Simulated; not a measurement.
**UCCSD/STO-3G run of NO2 (nitrogen dioxide)**

Aim: the vertical doublet–quartet gap of NO2 (nitrogen dioxide) at UCCSD/STO-3G, from 2 runs. 

The results are computed with an electronic-structure code.

42 further runs of the same task are left out: 8 that didn't finish, 34 set aside as unsound or not needed.

**What is known from experiment.**

Nitrogen dioxide is a bent molecule. In the gas phase, a compiled structure gives an N–O bond length of 1.188 ± 0.005 Å and an O–N–O angle of 134.10 ± 0.25° [4].

Its compiled enthalpy of formation from the elements, for the ideal gas at 0 K, is 8.59 ± 0.2 kcal/mol [1]. At 298 K, reference works give 34.23 ± 0.5 kJ/mol [2] and 7.93 kcal/mol [3]. The second of these is about 33 kJ/mol, so the two differ by roughly 1 kJ/mol, more than the uncertainty attached to the first. The molar heat capacity of the gas at constant volume is listed as 6.9 cal/(mol K) at room temperature [8].

The first adiabatic ionisation energy is 9.586 ± 0.002 eV [6] and the electron affinity 2.273 eV [7], both compiled values. The gas-phase proton affinity is tabulated as 591.0 kJ/mol [5]. For the oxygen 1s level, a compilation of gas-phase photoelectron data gives a binding energy of 541.3 eV [11].

The permanent electric dipole moment is listed as 0.316 × 10⁻¹⁸ esu cm, and the mean polarisability volume as 30.2 × 10⁻²⁵ cm³ [9].

In the near infrared, the ν₁+3ν₃ combination band of the main isotopologue, ¹⁶O¹⁴N¹⁶O, is centred at 5984.7 cm⁻¹, a value quoted from earlier work [10]. The same band of ¹⁸O¹⁴N¹⁸O was first observed at 5854 cm⁻¹, with a Fourier-transform spectrometer coupled to an optical cavity that lengthens the absorption path [10]. That measurement was made at room temperature on a gas mixture at a total pressure of 8.2 mbar, prepared by oxygen exchange between NO₂ and H₂¹⁸O [10]. Replacing both oxygen atoms thus lowers the band centre by about 131 cm⁻¹. Because of anharmonicity, both centres lie below the corresponding sums of harmonic wavenumbers.

Sources

[1] a printed reference work, on enthalpies of formation of small gas molecules
[2] a printed reference work, on thermodynamic properties of minerals and nitrogen compounds
[3] a printed reference work, on thermochemical properties of nickel, niobium and nitrogen compounds
[4] a printed reference work, on bond lengths and angles of inorganic molecules
[5] a printed reference work, on gas-phase proton affinities and ionisation energies
[6] a printed reference work, on ionisation energies of gas-phase atoms and small molecules
[7] a printed reference work, on electron affinities and ionization of atoms and molecules
[8] a printed reference work, on kinetic theory and specific heats of gases
[9] a printed reference work, on physical properties of adsorbate gases and vapors
[10] "Experimental observation of the ν1+3ν3 combination bands of 16O14N18O and 18O14N18O in the near infrared spectral region" (2024, doi:10.1016/j.heliyon.2024.e24853)
[11] a printed reference work, on core-level binding energies from photoelectron spectroscopy

This is context; the session makes no direct comparison.

### Step 1. The molecule

The species is NO2 (3 atoms), meant as a doublet with charge 0. SMILES: `[O]N=O`. The coordinates come from a GFN2-xTB relaxation.

Bond lengths: O1–N2 1.181 Å, N2–O3 1.181 Å. Angles: O1–N2–O3 137.9°.

### Step 2. A single-point energy at UCCSD/STO-3G

job.yaml

```yaml
crystal:
  periodic: [false, false, false]
  atoms:
    - {symbol: O, position_ang: [0.201690, -1.092400, -0.004860]}
    - {symbol: N, position_ang: [-0.247880, -0.008390, -0.136210]}
    - {symbol: O, position_ang: [0.046180, 1.100790, 0.141070]}
basis:
  gaussian:
    orbitals: STO-3G
magnetization:
  spin_polarized: true
  initial_magnetization: 1
correlation:
  method: ccsd
  frozen_orbitals: {"N": 1, O: 1}
accuracy: high
scf:
  omitted_lower_state_checks: [cluster_reference, increment]
```

On the command line:

```sh
$ dft run job.yaml --threads 1 --pin off --max-ram 2610MiB --events-out events.jsonl --progress --plain --runs-dir runs
```

The program printed (excerpt; [...] marks lines left out):

```text
Warning: RAYON_NUM_THREADS=1 ignored (pool sized by the plan → 1); use --threads N
Functional definition: HF
  name "HF"
[...]
252 factors; integrals over basis functions are off by at most 3.7e-8 eV
[...]
mean field -5476.98975367 eV, -201.2756610104 hartree, gradient 2.9e-8 eV, S^2 1.192559; 10 other end points of the search recorded, 0 dependent functions left out
3 core orbitals not correlated: weight in the atoms' cores, before any rotation towards them, 1.000 or more for the frozen orbitals, at most 0.000 for the correlated occupied ones
reference -5476.98975367 eV, -201.2756610104 hartree; 9, 8 occupied and 3, 4 virtual orbitals, 252 factors
second order -3.76886438 eV of doubles, -0.00000000 eV of singles
cycle   1  -4.09424291 eV  change   -3.3e-1 eV  update   1.2e-1
[...]
cycle  29  -5.06547783 eV  change   -1.5e-9 eV  update  8.3e-10
Total energy: -5482.05523151 eV, -201.4618138873 hartree
Checks for a lower state left out: cluster_reference, increment
```

It took 0.52 s on 1 thread of Arm Neoverse V1, shared host.

### Step 3. The quartet, same level

job.yaml

```yaml
crystal:
  periodic: [false, false, false]
  atoms:
    - symbol: O
      position_ang: [0.201690, -1.092400, -0.004860]
    - symbol: N
      position_ang: [-0.247880, -0.008390, -0.136210]
    - symbol: O
      position_ang: [0.046180, 1.100790, 0.141070]
basis:
  gaussian:
    orbitals: STO-3G
magnetization:
  spin_polarized: true
  initial_magnetization: 3
correlation:
  method: ccsd
  frozen_orbitals: {"N": 1, O: 1}
accuracy: high
scf:
  omitted_lower_state_checks: [cluster_reference, increment]
```

On the command line:

```sh
$ dft run job.yaml --threads 1 --pin off --max-ram 2610MiB --events-out events.jsonl --progress --plain --runs-dir runs
```

The program printed (excerpt; [...] marks lines left out):

```text
Warning: RAYON_NUM_THREADS=1 ignored (pool sized by the plan → 1); use --threads N
Functional definition: HF
  name "HF"
[...]
252 factors; integrals over basis functions are off by at most 3.7e-8 eV
[...]
mean field -5475.21577908 eV, -201.2104686467 hartree, gradient 1.4e-8 eV, S^2 3.760196; 4 other end points of the search recorded, 0 dependent functions left out
3 core orbitals not correlated: weight in the atoms' cores, before any rotation towards them, 1.000 or more for the frozen orbitals, at most 0.000 for the correlated occupied ones
reference -5475.21577908 eV, -201.2104686467 hartree; 10, 7 occupied and 2, 5 virtual orbitals, 252 factors
second order -2.13940144 eV of doubles, -0.00000000 eV of singles
cycle   1  -2.54397018 eV  change   -4.0e-1 eV  update   6.8e-2
[...]
cycle  23  -2.94541055 eV  change   6.9e-10 eV  update   1.6e-9
Total energy: -5478.16118963 eV, -201.3187104878 hartree
Checks for a lower state left out: cluster_reference, increment
```

Run time: 0.32 s. Hardware: 1 thread of Arm Neoverse V1, shared host.

### Step 4. Results

At UCCSD/STO-3G, 3 core orbitals frozen:

| quantity | value |
| --- | --- |
| doublet: total energy | -201.46181 Eh |
| doublet: correlation energy (3 core orbitals frozen) | -186.2 mEh |
| doublet: ⟨S²⟩ of the reference determinant | 1.193 |
| doublet: T1 diagnostic | 0.072 |
| quartet: total energy | -201.31871 Eh |
| quartet: correlation energy (3 core orbitals frozen) | -108.2 mEh |
| quartet: ⟨S²⟩ of the reference determinant | 3.760 |
| quartet: T1 diagnostic | 0.026 |
| vertical energy of the quartet above the doublet | 3.894 eV |

At this shape the quartet lies 3.89 eV (90 kcal/mol) above the doublet. In a minimal basis such a difference can be off by several eV, whatever the method. ⟨S²⟩ (doublet) is 1.19 where a pure doublet has 0.75: the reference is spin-contaminated. The T1 diagnostic (doublet) of 0.072 is above the customary mark for such species, so a single reference may not serve.
